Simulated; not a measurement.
# Pt: relaxation and set-up runs, part 3 of 4

The task: find the equilibrium structure of Pt, then run the references that a scan would need.

DFT PBE, scalar-relativistic, plane waves, PAW. Earlier steps stand in the parts before.

## 7. Clean slab, lower half held

The COD entry's cell or inner coordinates are ideal or old and differ from later refinements, so a difference from it is no clean test against experiment.

Contents of input.yaml:

```yaml
crystal:
  lattice:
    - [2.8071640675, 0.0, 0.0]
    - [0.0, 2.8071640675, 0.0]
    - [0.0, 0.0, 17.9699294961]
  atoms:
    - { symbol: Pt, position: [0.5, 0.5, 0.3895396474] }
    - { symbol: Pt, position: [0.0, 0.0, 0.5] }
    - { symbol: Pt, position: [0.5, 0.5, 0.6104603526] }
basis:
  ecutwfc: 420
kpoints:
  mp_grid: { grid: [10, 10, 1] }
hamiltonian:
  xc: pbe
  pseudopotentials: { kind: paw, paw: { folder: soft_1 } }
scf:
  occupations: { method: gaussian, width: 0.1 }
output:
  forces: true
  eigenvalues: true
relax:
  adjacent_minimum: "off"
  f_tol: 0.03
  max_steps: 50
  constraints: [{ sites: [0] }]
efield:
  axis: 3
  dipole_correction: true
  ramp_width: 0.04
```

The run is started by

```console
> dft run input.yaml --threads 1 --pin off --max-ram 3072MiB --backend cpu --events-out ev --progress --plain --runs-dir out
```

Output:

```text
Warning: RAYON_NUM_THREADS=1 ignored (pool sized by the plan → 1); use --threads N
Engine: dft, aarch64-unknown-linux-gnu
Pseudopotentials: kind: paw
Pseudopotential: Pt, paw, valence charge 18, recommended cutoff 420 eV (normal), <dir>
Functional definition: PBE
  parameter kappa = 0.804
  parameter beta = 0.06672455060314922
  exchange = pbe_x(kappa = kappa, mu = beta*pi^2/3)
  correlation = pbe_c(beta = beta)
Crystal: 3 atoms, lattice volume = 141.606 Å³
Basis set: ecut = 420 eV, 2825 PW (Γ), exchange–correlation on 40×40×250 points (8 copies of the dense FFT grid, shifted against one another)
Bands: 33, of which v1, the nominal top of the filled ones, is band 27 counted from 1 (26 counted from 0)
Symmetry: 8 space group operations
k-points: 21 of 100
Non-local potential: Pt, projectors of the file, l = 0: 3, l = 1: 2, l = 2: 2, l = 3: 1
PAW form: soft (Blöchl's): semilocal exchange-correlation on the pseudo side does not see the compensation charge
PAW one-centre angular grid: Pt, 590 points (default); XC on 64 Gauss nodes
Initial density: superposition of atomic densities (neutral atoms: chi_scale 0, normalization atom)
Initial wavefunctions: pseudopotential atomic-orbital guess
Functional: x = pbe(κ = 0.804, μ = 0.2195149727645171), c = pbe(β = 0.06672455060314922)
SCF iter   1: F=—  HF=-37573.288539 eV  |F-HF|=—  |Δ(HF+E_count)|=         —  Δρ=5.10e-2  dr2=4.18e0  ethr=3.10e-3  p=-0.000 e·Å  D=-1.31e-14 V/Å  ΔV_dip=0.00 eV  dr2_dipole=1.72e-8  V_vac-E_F(+/−)=4.77/4.77 eV  ⟨swp⟩=7.1  Hψ=3003  notcnv=0
efield: sawtooth ramp at fractional position 0.9800 (placed from the atoms, in the widest stretch of the axis that holds none; the zero of the levels goes with the place), width 0.0400; the density the first Hamiltonian is built on has a dipole p = -0.000 e·Å; the dipole correction subtracts the counter field D = -1.31e-14 V/Å, which shifts the + side's vacuum level by +0.00 eV against the − side's; the planar-averaged density in the ramp window peaks in size at 2.5e-6 e/Å³
preconditioner: auto → LDOS  [metal: Δε(μ)=0.010 eV  Ē_g=6.781 eV  σ=0.100 eV  W_gap=0.06  n_scr=24 (ndim 8)  ℏωp=17.1 eV  f_vac=0.585  D(μ)=5.11/eV (n_scr^D=42)  β→1.0]
SCF iter   2: F=—  HF=-37573.045081 eV  |F-HF|=—  |Δ(HF+E_count)|=   2.43e-1  Δρ=3.87e-2  dr2=2.64e0  ethr=3.10e-3  p=-0.000 e·Å  D=-5.80e-5 V/Å  ΔV_dip=0.00 eV  dr2_dipole=1.58e-8  V_vac-E_F(+/−)=5.77/5.77 eV  ⟨swp⟩=3.0  Hψ=1827  notcnv=0  defer=18
SCF iter   3: F=—  HF=-37572.331077 eV  |F-HF|=—  |Δ(HF+E_count)|=   7.14e-1  Δρ=1.02e-2  dr2=2.01e-1  ethr=3.10e-3  p=0.000 e·Å  D=1.53e-7 V/Å  ΔV_dip=-0.00 eV  dr2_dipole=2.39e-8  V_vac-E_F(+/−)=5.79/5.79 eV  ⟨swp⟩=2.1  Hψ=1465  notcnv=0  defer=19
SCF iter   4: F=—  HF=-37572.297327 eV  |F-HF|=—  |Δ(HF+E_count)|=   3.37e-2  Δρ=4.04e-3  dr2=1.14e-1  ethr=3.72e-4  p=-0.000 e·Å  D=-3.64e-6 V/Å  ΔV_dip=0.00 eV  dr2_dipole=2.51e-9  V_vac-E_F(+/−)=5.61/5.61 eV  ⟨swp⟩=2.6  Hψ=1312  notcnv=0  defer=19
SCF iter   5: F=—  HF=-37572.290852 eV  |F-HF|=—  |Δ(HF+E_count)|=   6.48e-3  Δρ=2.34e-3  dr2=2.66e-2  ethr=2.12e-4  p=-0.000 e·Å  D=-3.35e-6 V/Å  ΔV_dip=0.00 eV  dr2_dipole=4.08e-11  V_vac-E_F(+/−)=5.69/5.69 eV  ⟨swp⟩=1.1  Hψ=678  notcnv=0  defer=19
SCF iter   6: F=—  HF=-37572.289439 eV  |F-HF|=—  |Δ(HF+E_count)|=   1.41e-3  Δρ=4.80e-4  dr2=5.28e-4  ethr=4.92e-5  p=0.000 e·Å  D=4.37e-6 V/Å  ΔV_dip=-0.00 eV  dr2_dipole=6.91e-10  V_vac-E_F(+/−)=5.72/5.72 eV  ⟨swp⟩=2.0  Hψ=867  notcnv=0  defer=19
SCF iter   7: F=—  HF=-37572.289544 eV  |F-HF|=—  |Δ(HF+E_count)|=   1.05e-4  Δρ=1.07e-4  dr2=1.20e-5  ethr=9.77e-7  p=-0.000 e·Å  D=-3.94e-6 V/Å  ΔV_dip=0.00 eV  dr2_dipole=1.70e-9  V_vac-E_F(+/−)=5.72/5.72 eV  ⟨swp⟩=2.2  Hψ=1051  notcnv=0  defer=19
SCF iter   8: F=-37572.289552 eV  HF=-37572.289553 eV  |F-HF|=4.75e-7  |Δ(HF+E_count)|=   8.90e-6  Δρ=2.08e-5  dr2=1.05e-6  ethr=2.22e-8  p=0.000 e·Å  D=2.40e-6 V/Å  ΔV_dip=-0.00 eV  dr2_dipole=1.77e-10  V_vac-E_F(+/−)=5.72/5.72 eV  ⟨swp⟩=11.5  Hψ=3326  notcnv=0
SCF 1 converged in 8 iterations: F = -37572.289552 eV  dr2 = 1.05e-6
relax step   1: F+E_penalty+E_count = -37572.28955229 eV  Δ(F+E_penalty+E_count) = +0.000e0 eV  max|allowed force component| = 3.524e-1 eV/Å  Δτ_max = 0.0000 Å  (8 SCF iters, dr2 threshold 2.25e-5 eV, accepted)
Initial density: handed on by an earlier stage of this run
Initial wavefunctions: those handed on with the density
iter 1 solved again at ethr=6.28e-4 eV; its pass at ethr=3.10e-3 eV (dr2=3.39e-1 eV) is discarded
SCF iter   1: F=—  HF=-37572.331023 eV  |F-HF|=—  |Δ(HF+E_count)|=         —  Δρ=1.24e-2  dr2=2.96e-1  ethr=6.28e-4  p=0.000 e·Å  D=2.77e-6 V/Å  ΔV_dip=-0.00 eV  dr2_dipole=3.41e-2  V_vac-E_F(+/−)=5.58/5.58 eV  ⟨swp⟩=1.6  Hψ=3010  notcnv=0  defer=18
efield: sawtooth ramp at fractional position 0.9800 (handed on by an earlier solve), width 0.0400; the density the first Hamiltonian is built on has a dipole p = 0.000 e·Å; the dipole correction subtracts the counter field D = 2.77e-6 V/Å, which shifts the + side's vacuum level by -0.00 eV against the − side's; the planar-averaged density in the ramp window peaks in size at 3.7e-6 e/Å³
preconditioner: auto → LDOS  [metal: Δε(μ)=0.055 eV  Ē_g=7.174 eV  σ=0.100 eV  W_gap=0.30  n_scr=24 (ndim 8)  ℏωp=17.1 eV  f_vac=0.594  D(μ)=5.02/eV (n_scr^D=42)  β→1.0]
SCF iter   2: F=—  HF=-37572.332274 eV  |F-HF|=—  |Δ(HF+E_count)|=   1.25e-3  Δρ=6.17e-3  dr2=2.78e-1  ethr=5.49e-4  p=-0.018 e·Å  D=-2.33e-2 V/Å  ΔV_dip=0.42 eV  dr2_dipole=8.85e-2  V_vac-E_F(+/−)=6.07/5.65 eV  ⟨swp⟩=2.4  Hψ=1284  notcnv=0  defer=18
SCF iter   3: F=—  HF=-37572.299589 eV  |F-HF|=—  |Δ(HF+E_count)|=   3.27e-2  Δρ=2.40e-3  dr2=3.53e-2  ethr=5.15e-4  p=-0.002 e·Å  D=-2.00e-3 V/Å  ΔV_dip=0.04 eV  dr2_dipole=9.25e-3  V_vac-E_F(+/−)=5.67/5.64 eV  ⟨swp⟩=2.1  Hψ=1001  notcnv=0  defer=18
SCF iter   4: F=—  HF=-37572.299736 eV  |F-HF|=—  |Δ(HF+E_count)|=   1.47e-4  Δρ=1.03e-3  dr2=7.90e-3  ethr=6.54e-5  p=-0.000 e·Å  D=-4.80e-4 V/Å  ΔV_dip=0.01 eV  dr2_dipole=3.67e-4  V_vac-E_F(+/−)=5.71/5.70 eV  ⟨swp⟩=2.2  Hψ=998  notcnv=0  defer=18
SCF iter   5: F=—  HF=-37572.298685 eV  |F-HF|=—  |Δ(HF+E_count)|=   1.05e-3  Δρ=4.68e-4  dr2=7.65e-4  ethr=1.46e-5  p=-0.000 e·Å  D=-4.94e-4 V/Å  ΔV_dip=0.01 eV  dr2_dipole=1.94e-4  V_vac-E_F(+/−)=5.67/5.66 eV  ⟨swp⟩=2.0  Hψ=1015  notcnv=0  defer=18
SCF iter   6: F=—  HF=-37572.298667 eV  |F-HF|=—  |Δ(HF+E_count)|=   1.74e-5  Δρ=1.84e-4  dr2=1.48e-4  ethr=1.42e-6  p=0.000 e·Å  D=3.73e-4 V/Å  ΔV_dip=-0.01 eV  dr2_dipole=2.34e-6  V_vac-E_F(+/−)=5.67/5.67 eV  ⟨swp⟩=2.0  Hψ=946  notcnv=0  defer=19
SCF iter   7: F=—  HF=-37572.298666 eV  |F-HF|=—  |Δ(HF+E_count)|=   1.40e-6  Δρ=1.07e-4  dr2=5.16e-5  ethr=2.75e-7  p=0.000 e·Å  D=8.44e-5 V/Å  ΔV_dip=-0.00 eV  dr2_dipole=8.07e-8  V_vac-E_F(+/−)=5.67/5.67 eV  ⟨swp⟩=1.3  Hψ=708  notcnv=0  defer=19
SCF iter   8: F=—  HF=-37572.298665 eV  |F-HF|=—  |Δ(HF+E_count)|=   5.77e-7  Δρ=4.73e-5  dr2=1.01e-5  ethr=9.55e-8  p=0.000 e·Å  D=1.95e-4 V/Å  ΔV_dip=-0.00 eV  dr2_dipole=1.15e-6  V_vac-E_F(+/−)=5.66/5.67 eV  ⟨swp⟩=1.5  Hψ=743  notcnv=0  defer=19
SCF iter   9: F=-37572.298666 eV  HF=-37572.298666 eV  |F-HF|=5.16e-7  |Δ(HF+E_count)|=   1.02e-6  Δρ=1.58e-5  dr2=7.61e-7  ethr=1.44e-8  p=0.000 e·Å  D=9.41e-5 V/Å  ΔV_dip=-0.00 eV  dr2_dipole=8.01e-8  V_vac-E_F(+/−)=5.67/5.67 eV  ⟨swp⟩=11.7  Hψ=3190  notcnv=0
SCF 2 converged in 9 iterations: F = -37572.298666 eV  dr2 = 7.61e-7
relax step   2: F+E_penalty+E_count = -37572.29866563 eV  Δ(F+E_penalty+E_count) = -9.113e-3 eV  max|allowed force component| = 3.388e-1 eV/Å  Δτ_max = 0.1947 Å  (9 SCF iters, dr2 threshold 7.76e-6 eV, accepted)
SCF iter   1: F=—  HF=-37572.315494 eV  |F-HF|=—  |Δ(HF+E_count)|=         —  Δρ=4.51e-3  dr2=2.45e-2  ethr=8.14e-4  p=0.000 e·Å  D=9.45e-5 V/Å  ΔV_dip=-0.00 eV  dr2_dipole=1.06e-3  V_vac-E_F(+/−)=5.71/5.71 eV  ⟨swp⟩=4.5  Hψ=1797  notcnv=0  defer=19
efield: sawtooth ramp at fractional position 0.9800 (handed on by an earlier solve), width 0.0400; the density the first Hamiltonian is built on has a dipole p = 0.000 e·Å; the dipole correction subtracts the counter field D = 9.45e-5 V/Å, which shifts the + side's vacuum level by -0.00 eV against the − side's; the planar-averaged density in the ramp window peaks in size at 7.1e-6 e/Å³
preconditioner: auto → LDOS  [metal: Δε(μ)=0.013 eV  Ē_g=7.140 eV  σ=0.100 eV  W_gap=0.07  n_scr=24 (ndim 8)  ℏωp=17.1 eV  f_vac=0.591  D(μ)=5.90/eV (n_scr^D=50)  β→1.0]
SCF iter   2: F=—  HF=-37572.315143 eV  |F-HF|=—  |Δ(HF+E_count)|=   3.51e-4  Δρ=2.30e-3  dr2=3.87e-2  ethr=4.53e-5  p=0.007 e·Å  D=8.57e-3 V/Å  ΔV_dip=-0.15 eV  dr2_dipole=1.25e-2  V_vac-E_F(+/−)=5.55/5.70 eV  ⟨swp⟩=3.1  Hψ=1517  notcnv=0  defer=19
SCF iter   3: F=—  HF=-37572.310352 eV  |F-HF|=—  |Δ(HF+E_count)|=   4.79e-3  Δρ=7.58e-4  dr2=1.96e-3  ethr=4.53e-5  p=-0.001 e·Å  D=-1.62e-3 V/Å  ΔV_dip=0.03 eV  dr2_dipole=1.80e-4  V_vac-E_F(+/−)=5.71/5.69 eV  ⟨swp⟩=2.0  Hψ=1008  notcnv=0  defer=19
SCF iter   4: F=—  HF=-37572.310465 eV  |F-HF|=—  |Δ(HF+E_count)|=   1.12e-4  Δρ=4.46e-4  dr2=1.47e-3  ethr=3.63e-6  p=0.001 e·Å  D=1.46e-3 V/Å  ΔV_dip=-0.03 eV  dr2_dipole=2.32e-4  V_vac-E_F(+/−)=5.66/5.69 eV  ⟨swp⟩=2.3  Hψ=1135  notcnv=0  defer=19
SCF iter   5: F=—  HF=-37572.310274 eV  |F-HF|=—  |Δ(HF+E_count)|=   1.91e-4  Δρ=1.89e-4  dr2=1.52e-4  ethr=2.72e-6  p=0.000 e·Å  D=7.30e-5 V/Å  ΔV_dip=-0.00 eV  dr2_dipole=2.21e-5  V_vac-E_F(+/−)=5.69/5.69 eV  ⟨swp⟩=2.0  Hψ=978  notcnv=0  defer=19
SCF iter   6: F=—  HF=-37572.310265 eV  |F-HF|=—  |Δ(HF+E_count)|=   9.12e-6  Δρ=8.20e-5  dr2=2.45e-5  ethr=2.82e-7  p=0.000 e·Å  D=2.57e-5 V/Å  ΔV_dip=-0.00 eV  dr2_dipole=2.46e-9  V_vac-E_F(+/−)=5.69/5.69 eV  ⟨swp⟩=2.2  Hψ=975  notcnv=0  defer=19
SCF iter   7: F=—  HF=-37572.310265 eV  |F-HF|=—  |Δ(HF+E_count)|=   2.52e-7  Δρ=3.87e-5  dr2=7.23e-6  ethr=1.33e-8  p=0.000 e·Å  D=3.75e-6 V/Å  ΔV_dip=-0.00 eV  dr2_dipole=1.16e-7  V_vac-E_F(+/−)=5.69/5.69 eV  ⟨swp⟩=11.2  Hψ=3220  notcnv=0
SCF iter   8: F=-37572.310264 eV  HF=-37572.310265 eV  |F-HF|=8.41e-7  |Δ(HF+E_count)|=   4.13e-7  Δρ=2.15e-5  dr2=1.33e-6  ethr=1.33e-8  p=0.000 e·Å  D=3.83e-5 V/Å  ΔV_dip=-0.00 eV  dr2_dipole=2.32e-8  V_vac-E_F(+/−)=5.69/5.69 eV  ⟨swp⟩=6.7  Hψ=2594  notcnv=0
SCF 3 converged in 8 iterations: F = -37572.310264 eV  dr2 = 1.33e-6
relax step   3: F+E_penalty+E_count = -37572.31026447 eV  Δ(F+E_penalty+E_count) = -1.160e-2 eV  max|allowed force component| = 1.779e-2 eV/Å  Δτ_max = 0.0762 Å  (8 SCF iters, dr2 threshold 7.17e-6 eV, accepted)
iter 1 solved again at ethr=2.48e-9 eV; its pass at ethr=3.10e-3 eV (dr2=1.34e-6 eV) is discarded
SCF iter   1: F=—  HF=-37572.310254 eV  |F-HF|=—  |Δ(HF+E_count)|=         —  Δρ=2.15e-5  dr2=1.34e-6  ethr=2.48e-9  p=0.000 e·Å  D=3.83e-5 V/Å  ΔV_dip=-0.00 eV  dr2_dipole=2.32e-8  V_vac-E_F(+/−)=5.69/5.69 eV  ⟨swp⟩=1.0  Hψ=1890  notcnv=0
efield: sawtooth ramp at fractional position 0.9800 (handed on by an earlier solve), width 0.0400; the density the first Hamiltonian is built on has a dipole p = 0.000 e·Å; the dipole correction subtracts the counter field D = 3.83e-5 V/Å, which shifts the + side's vacuum level by -0.00 eV against the − side's; the planar-averaged density in the ramp window peaks in size at 7.2e-6 e/Å³
preconditioner: auto → LDOS  [metal: Δε(μ)=0.006 eV  Ē_g=7.132 eV  σ=0.100 eV  W_gap=0.03  n_scr=24 (ndim 8)  ℏωp=17.1 eV  f_vac=0.591  D(μ)=5.79/eV (n_scr^D=50)  β→1.0]
SCF iter   2: F=—  HF=-37572.310266 eV  |F-HF|=—  |Δ(HF+E_count)|=   1.16e-5  Δρ=1.40e-5  dr2=1.51e-6  ethr=2.48e-9  p=-0.000 e·Å  D=-2.22e-5 V/Å  ΔV_dip=0.00 eV  dr2_dipole=1.09e-7  V_vac-E_F(+/−)=5.69/5.69 eV  ⟨swp⟩=2.0  Hψ=990  notcnv=0
SCF iter   3: F=—  HF=-37572.310266 eV  |F-HF|=—  |Δ(HF+E_count)|=   1.06e-7  Δρ=8.92e-6  dr2=2.39e-7  ethr=2.48e-9  p=0.000 e·Å  D=1.88e-5 V/Å  ΔV_dip=-0.00 eV  dr2_dipole=2.00e-9  V_vac-E_F(+/−)=5.69/5.69 eV  ⟨swp⟩=2.0  Hψ=975  notcnv=0
SCF iter   4: F=-37572.310266 eV  HF=-37572.310266 eV  |F-HF|=3.50e-9  |Δ(HF+E_count)|=   6.38e-8  Δρ=2.78e-6  dr2=1.79e-8  ethr=1.85e-10  p=0.000 e·Å  D=1.37e-5 V/Å  ΔV_dip=-0.00 eV  dr2_dipole=8.43e-11  V_vac-E_F(+/−)=5.69/5.69 eV  ⟨swp⟩=5.3  Hψ=2974  notcnv=0
SCF 4 converged in 4 iterations: F = -37572.310266 eV  dr2 = 1.79e-8
relax step   4: F+E_penalty+E_count = -37572.31026556 eV  Δ(F+E_penalty+E_count) = -1.089e-6 eV  max|allowed force component| = 1.775e-2 eV/Å  Δτ_max = 0.0000 Å  (4 SCF iters, accepted)
SCF converged after 4 iterations
Free energy (F): -37572.310266 eV
Harris-Foulkes:  -37572.310266 eV  (|F-HF|=3.50e-9)
Internal energy: -37572.281298 eV  (E = F + TS)
E sigma→0 (E₀):  -37572.295782 eV
Entropy (-TS):   -0.028968 eV (-9.656 meV/atom)
Fermi energy:    3.566506 eV
Dipole field:    D = -0.000001 V/Å  (p = -0.000001 e·Å, saw-weighted, corrected)
Work function:   Φ+ = 5.6879 eV   Φ− = 5.6879 eV
Levels:          The Fermi level and band energies are counted from a zero that moves with the ramp; work functions are not
--- Per-component energies (eV) ---
  E_band       = -1427.498697
  E_kinetic    = 1786.442066
  E_local      = -52004.631292  (includes V_loc(G=0)·N_el)
  E_nonlocal   = 611.958382
  E_hartree    = 24970.101874
  E_xc         = -693.216838
  E_vxc        = -808.835959  (∫ρ·V_xc dr)
  E_paw        = -28451.538307  (= ΣΔE_a)
  E_vpaw       = -952.649348  (= ΣTr[D̂ρ^β])
  E_aug_tail   = 0.003488  (compensation charges beyond the density's cutoff)
  E_efield     = 0.000000  (sawtooth field / dipole correction)
  E_vefield    = -0.000003  (∫n·V_field dr)
  E_ewald      = 16208.599328
  E_smearing   = -0.028968  (= −TS)
  E_closure    = -0.000000  (closes the sum)
  Σ components = -37572.310266   (vs F -37572.310266, Δ=0.00e0)
--- Forces (eV/Å), atoms counted from 1 ---
  atom   1  Pt     0.00000000     0.00000000    -0.00862218
  atom   2  Pt     0.00000000     0.00000000    -0.00912246
  atom   3  Pt    -0.00000000     0.00000000     0.01774604
  max |Σ_I F_I| component: 1.40e-6 eV/Å
--- Band table (eV; the first three rows and the last of 21) ---
  k-point 0: bands = ["-95.0186", "-94.3488", "-94.3469", "-49.2752", "-49.0290", "-49.0290", "-48.4673", "-48.4673", "-48.4586", "-48.4586", "-48.3555", "-48.3248", "-5.3025", "-2.7870", "-2.6566", "-2.3738", "-1.0525", "-0.1269", "0.4724", "0.4724", "1.3691", "1.9182", "2.2361", "2.2823", "2.2823", "3.1986", "3.3926", "3.6518", "3.7097", "3.7097", "5.6842", "8.9562", "9.6246"]
  k-point 1: bands = ["-95.0177", "-94.3479", "-94.3461", "-49.2730", "-49.0519", "-49.0265", "-48.4862", "-48.4807", "-48.4656", "-48.4578", "-48.3505", "-48.3252", "-5.0624", "-2.6051", "-2.4885", "-2.2017", "-0.9511", "-0.0090", "0.3229", "0.5016", "1.5058", "1.7010", "1.7884", "2.0644", "2.5637", "2.9635", "3.1302", "3.5247", "3.8015", "3.9641", "6.4781", "9.1414", "9.8588"]
  k-point 2: bands = ["-95.0153", "-94.3456", "-94.3438", "-49.2681", "-49.1109", "-49.0201", "-48.5383", "-48.5340", "-48.4613", "-48.4555", "-48.3388", "-48.3269", "-4.4177", "-2.3547", "-2.2103", "-1.5767", "-0.4422", "0.1784", "0.2930", "0.5538", "1.1718", "1.2555", "1.4054", "2.1841", "2.5134", "2.6013", "2.6875", "3.3947", "3.8251", "4.9148", "7.8263", "9.6849", "10.5489"]
  k-point 20: bands = ["-94.9998", "-94.3304", "-94.3287", "-49.2350", "-49.2350", "-49.2082", "-48.6633", "-48.6633", "-48.6447", "-48.6447", "-48.3155", "-48.3126", "-2.6471", "-2.2207", "-2.0873", "-2.0873", "-1.1288", "0.1202", "0.1202", "2.3831", "2.8414", "2.8414", "2.9694", "3.4029", "3.9088", "4.4107", "4.4139", "7.1877", "7.1877", "10.9428", "10.9428", "11.1465", "11.2276"]
--- Relaxed structure (4 steps of the walk, 4 accepted, 0 SCFs on fresh bases) ---
  F+E_penalty+E_count = -37572.31026556 eV   max|allowed force component| = 1.775e-2 eV/Å
  atoms:
    - { symbol: Pt, position: [0.5, 0.5, 0.38953964739999997] }
    - { symbol: Pt, position: [-5.574373432359522e-35, 0.0, 0.4967395046314718] }
    - { symbol: Pt, position: [0.5, 0.5, 0.6038638121847865] }
```

Run time: 38 s. Hardware: 1 thread of Arm Neoverse V1, shared host; peak memory 0.36 GiB.

Step by step:

| step | E - E(step 1) (eV/cell) | largest force component (eV/Å) |
| --- | --- | --- |
| 1 | 0.0000 | 0.3524 |
| 2 | -0.0091 | 0.3388 |
| 3 | -0.0207 | 0.0178 |
| 4 | -0.0207 | 0.0177 |

Step 1 is the start.

A dipole layer in the vacuum cancels the field that periodic copies would set up if the slab's two faces differ.

Atoms 1, counted from 1, stay fixed.

This gives work function 5.69 eV.

## 8. Changed: xc_grid 1, ecutwfc left out

Contents of input.yaml:

```yaml
crystal:
  lattice:
    - [2.8071640675, 0.0, 0.0]
    - [0.0, 2.8071640675, 0.0]
    - [0.0, 0.0, 17.9699294961]
  atoms:
    - { symbol: Pt, position: [0.5, 0.5, 0.3895396474] }
    - { symbol: Pt, position: [0.0, 0.0, 0.4967395046] }
    - { symbol: Pt, position: [0.5, 0.5, 0.6038638122] }
basis:
  xc_grid: 1
kpoints:
  mp_grid: { grid: [10, 10, 1] }
hamiltonian:
  xc: pbe
  pseudopotentials: { kind: paw, paw: { folder: soft_1 } }
scf:
  occupations: { method: gaussian, width: 0.1 }
output:
  forces: true
  eigenvalues: true
efield:
  axis: 3
  dipole_correction: true
  ramp_width: 0.04
```

The run is started by

```console
> dft run input.yaml --threads 1 --pin off --max-ram 3072MiB --backend cpu --events-out ev --progress --plain --runs-dir out
```

Output, shortened:

```text
Warning: RAYON_NUM_THREADS=1 ignored (pool sized by the plan → 1); use --threads N
[...]
Pseudopotentials: kind: paw
Pseudopotential: Pt, paw, valence charge 18, recommended cutoff 420 eV (normal), <dir>
Functional definition: PBE
[...]
Crystal: 3 atoms, lattice volume = 141.606 Å³
Basis set: ecut = 420 eV, 2825 PW (Γ)
Bands: 33, of which v1, the nominal top of the filled ones, is band 27 counted from 1 (26 counted from 0)
Symmetry: 8 space group operations
[...]
Fermi energy:    3.566449 eV
Dipole field:    D = -0.000016 V/Å  (p = -0.000013 e·Å, saw-weighted, corrected)
Work function:   Φ+ = 5.6879 eV   Φ− = 5.6877 eV
Levels:          The Fermi level and band energies are counted from a zero that moves with the ramp; work functions are not
[...]
--- Forces (eV/Å), atoms counted from 1 ---
  atom   1  Pt     0.00000000     0.00000000    -0.00880605
  atom   2  Pt    -0.00000000     0.00000000    -0.00864775
  atom   3  Pt     0.00000000     0.00000000     0.01802633
[...]
--- Band table (eV; the first three rows and the last of 21) ---
[...]
```

Wall time 9.8 s (1 thread of Arm Neoverse V1, shared host); peak memory 0.33 GiB.

```csv
run,ending,energy change,gap (eV),force (eV/Å),cycles,time
step 7,converged,0,0.00,0.02,-,38 s
variant,converged,0.0 meV/atom,0.00,0.02,10,9.8 s
```

Changing the numerical grids leaves the energy as it was (0.0 meV/atom).

(Continued in part 4 of 4.)
